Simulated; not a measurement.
# HO: geometry optimisation

What geometry does HO take? The task is a geometry optimisation, for HO.

All numbers are computed with an electronic-structure code, driven from Python. Level of theory: B3LYP/def2-SVP.

**Measured values to compare with.**

The best established values for the free radical concern the A ²Σ⁺–X ²Π transition. Comb-referenced laser-induced fluorescence on a cold molecular beam puts the v = 0 origin of A at 971954529.2 MHz for ¹⁶OH and at 973940524.8 MHz for ¹⁶OD, the latter with errors of 0.021 and 0.062 MHz [1]. These are origins of an effective Hamiltonian written in N². The stretch is softer in A than in X, so zero-point energy lowers the origin by roughly 280 cm⁻¹ in OH and 200 cm⁻¹ in OD relative to the difference between the potential minima.

For OD, a fit to earlier term values gives 32528.873 cm⁻¹, counted from the lowest X level [2]. This is about 42 cm⁻¹ above the beam value because the zero of energy differs.

The rotational constants of A (v = 0) are 508601.5809 ± 0.0053 MHz for OH and 271124.841 ± 0.013 MHz for OD [1]. For X (v = 0), a global fit from earlier work gives 555661.4693 and 296158.6891 MHz [1], while another set based on earlier data has 18.5504 and 9.8831 cm⁻¹ [2]. The two OH values differ by about 0.016 cm⁻¹, probably through the form of the Hamiltonian. The spin-orbit constant of X in OH, also from earlier data, is −139.0746 cm⁻¹ [2].

Hyperfine constants of A (v = 0) come from fits that join the beam lines to earlier splittings. For the proton, b_F is 772.077 ± 0.026 MHz and c is 161.732 ± 0.068 MHz; for the deuteron they are 118.468 ± 0.020 and 24.863 ± 0.056 MHz, with eQq₀ = 0.277 ± 0.026 MHz [1]. The ratios of H to D, near 6.5, are those expected from the nuclear moments.

The D ²Σ⁻ state was measured by vacuum-ultraviolet Fourier-transform absorption in discharges through water vapour and helium. Counted from the lowest X level, its v = 0 and v = 1 origins are 81798.3457 ± 0.0084 and 84361.745 ± 0.033 cm⁻¹ in OH, and 81904.8700 ± 0.0092 and 83813.5024 ± 0.0059 cm⁻¹ in OD [2]. The vibrational intervals are thus 2563.40 and 1908.63 cm⁻¹. In OD, B is 8.22893 ± 0.00045 cm⁻¹ for v = 0 and 8.0568 ± 0.0059 cm⁻¹ for v = 1 [2].

Matrix values are less direct. The OH stretch lies at 3548.5 cm⁻¹ in irradiated, carbon-doped solid argon at 10 K [4]. A harmonic frequency for the free radical should be roughly 190 cm⁻¹ higher, mostly through anharmonicity, with some 20 cm⁻¹ due to the matrix. In solid neon at 7 K, OH from photolysed trace water shows sharp lines at 308 and 283 nm [3], which match the 0–0 and 1–0 bands of A–X.

The most doubtful value for structural comparison is B = 15.201 ± 0.014 cm⁻¹ for D (v = 0) in OH, a locally perturbed level fitted with higher-order terms [2]. It is about two per cent below what mass scaling from OD gives.

Sources

[1] "Precision spectra of $A\, ^2\Sigma^+,v'=0 \leftarrow X\, ^2\Pi_{3/2},v''=0,J''=3/2$ transitions in $^{16}$OH and $^{16}$OD" (2018, arXiv:1805.10194)
[2] "High-resolution one-photon absorption spectroscopy of the $D\,{}^2\Sigma^- \leftarrow X\,{}^2\Pi$ system of radical OH and OD" (2017, arXiv:1709.02509)
[3] "Can neutral and ionized PAHs be carriers of the UV extinction bump and the diffuse interstellar bands?" (2011, arXiv:1108.2972)
[4] "Laboratory experiments on the low temperature formation of carbonaceous grains in the ISM" (2017, arXiv:1710.08445)

The values used for the comparison:

From a printed reference work, textbook, for the gas of HO: rotational constant 18.91 cm⁻¹.

From Liu, Meijer, Perez-Rios, Phys. Chem. Chem. Phys. 22 (2020) 24191, for the gas of HO: dipole moment 1.6498 D.

The runs below are set against these values where they give the same quantity.

## 1. Starting point

Bond lengths: O1–H2 0.990 Å.

The script holds or builds the structure itself.

## 2. Script

opt.py reads:

```python
'''Geometry optimisation of HO.'''

import itertools
import warnings

import dft as az
from ase.data import atomic_numbers, covalent_radii
import numpy as np

BASIS_SET = 'def2-SVP'
XC = 'b3lyp'

warnings.simplefilter('ignore', az.DeckWarning)

geometry_ang = [
    ('O', (0.4951, 0.0, 0.0)),
    ('H', (-0.4951, 0.0, 0.0)),
]
molecule = az.Crystal.molecule()
for symbol, xyz in geometry_ang:
    molecule = molecule.atom(symbol, xyz)

calc = (
    molecule.calculation()
    .basis(gaussian=BASIS_SET)
    .functional(XC)
    .spin('collinear', total=1)
)
symbols = [site.symbol for site in molecule.cartesian_sites]
start = np.array([site.position_ang for site in molecule.cartesian_sites], dtype=float)
data = calc.relax(force_tolerance=0.01, max_steps=100).run().report
end = np.array(data['positions_ang'])

print(f'E = {data["free_energy_ev"]:.6f} eV = {data["free_energy_ev"] / 27.211386246:.7f} Ha')
print('converged:', data['converged'], ' doubts:', data['published_state_doubts'] or 'none')

# pairs closer than 1.2 times the sum of covalent radii, before or after
radius = [covalent_radii[atomic_numbers[s]] for s in symbols]
span = lambda where, i, j: np.linalg.norm(where[i] - where[j])
bonded = [(i, j) for i, j in itertools.combinations(range(len(symbols)), 2) if min(span(start, i, j), span(end, i, j)) < 1.2 * (radius[i] + radius[j])]
print('pair        before    after (A)')
for i, j in bonded:
    print(f'{symbols[i]}{i}-{symbols[j]}{j}'.ljust(10), f'{span(start, i, j):8.4f} {span(end, i, j):8.4f}')

charges = data['charge_distribution']
print('dipole moment', round(4.803205 * float(np.linalg.norm(charges['dipole_moment_e_ang'])), 3), 'D')
print('Mulliken:', [(s, round(q, 3)) for s, q in zip(symbols, charges['mulliken_charges_e'])])
with open('ho_opt.xyz', 'w') as handle:
    handle.write(f'{len(symbols)}\nrelaxed HO\n')
    handle.writelines(f'{s:2s} {x:11.6f} {y:11.6f} {z:11.6f}\n' for s, (x, y, z) in zip(symbols, end))
```

## 3. The calls as engine input

The engine receives this input:

```yaml
crystal:
  periodic: [false, false, false]
  atoms:
    - { symbol: O, position_ang: [0.4951, 0.0, 0.0] }
    - { symbol: H, position_ang: [-0.4951, 0.0, 0.0] }
basis:
  gaussian:
    orbitals: def2-SVP
hamiltonian:
  xc: b3lyp
magnetization:
  spin_polarized: true
  initial_magnetization: 1.0
relax:
  f_tol: 0.01
  max_steps: 100
```

## 4. Running it

The run is started by

```
python opt.py
```

Log:

```text
E = -2059.015716 eV = -75.6674319 Ha
converged: True  doubts: none
pair        before    after (A)
O0-H1        0.9902   0.9809
dipole moment 1.719 D
Mulliken: [('O', -0.181), ('H', 0.181)]
```

Wall time 1.9 s (1 thread of Intel Xeon Platinum 8375C at 2.90GHz (Ice Lake), shared host); peak memory 0.16 GiB.

ho_opt.xyz, as written:

```xyz
2
relaxed HO
O     0.490433    0.000000    0.000000
H    -0.490433   -0.000000   -0.000000
```

Lines on the test bed's own set-up are left out of the output.

## 5. The run's own record

The report of the run holds:

```
             item        value
SCF cycles in all           35
         orbitals           19
total energy (eV)  -2059.01572
```

## 6. Path of the relaxation

Relaxation path:

| step | E - E(step 1) (eV) | largest force component (eV/Å) |
| --- | --- | --- |
| 1 | 0.0000 | 0.4227 |
| 2 | -0.0018 | 0.1179 |
| 3 | -0.0020 | 0.0027 |

Step 1 is the start.

Before: Bond lengths: O1–H2 0.990 Å.

After: Bond lengths: O1–H2 0.981 Å.

## 7. What came out

| quantity | value |
| --- | --- |
| total energy | -2059.0157 eV |
| dipole moment | 1.72 D |
| <S²> of the mean field (pure state) | 0.752 (0.75) |
| moves of the relaxation | 2 |
| energy gained | 0.002 eV |
| last largest force component | 0.0027 eV/Å |

What this shows: The relaxed geometry gives a rotational constant B of 18.481 cm⁻¹ for the commonest isotopes; measured is 18.91 cm⁻¹ (a printed reference work, textbook), a miss of -2.3 %. The relaxation took 2 moves; the largest shift is 0.005 Å. The start was already close to the minimum. Measured dipole moment of HO: 1.6498 D (Liu, Meijer, Perez-Rios, Phys. Chem. Chem. Phys. 22 (2020) 24191). This calculation gives 1.72 D (+4.2 %). What to keep in mind:
- The end point is the stationary point reached from this start; no frequency run checks that it is a minimum, and the basis set is modest.
- The species is open-shell (spin multiplicity 2).
- b3lyp holds the VWN-RPA fit, as in Gaussian; the form of ORCA and Turbomole is b3lyp5.
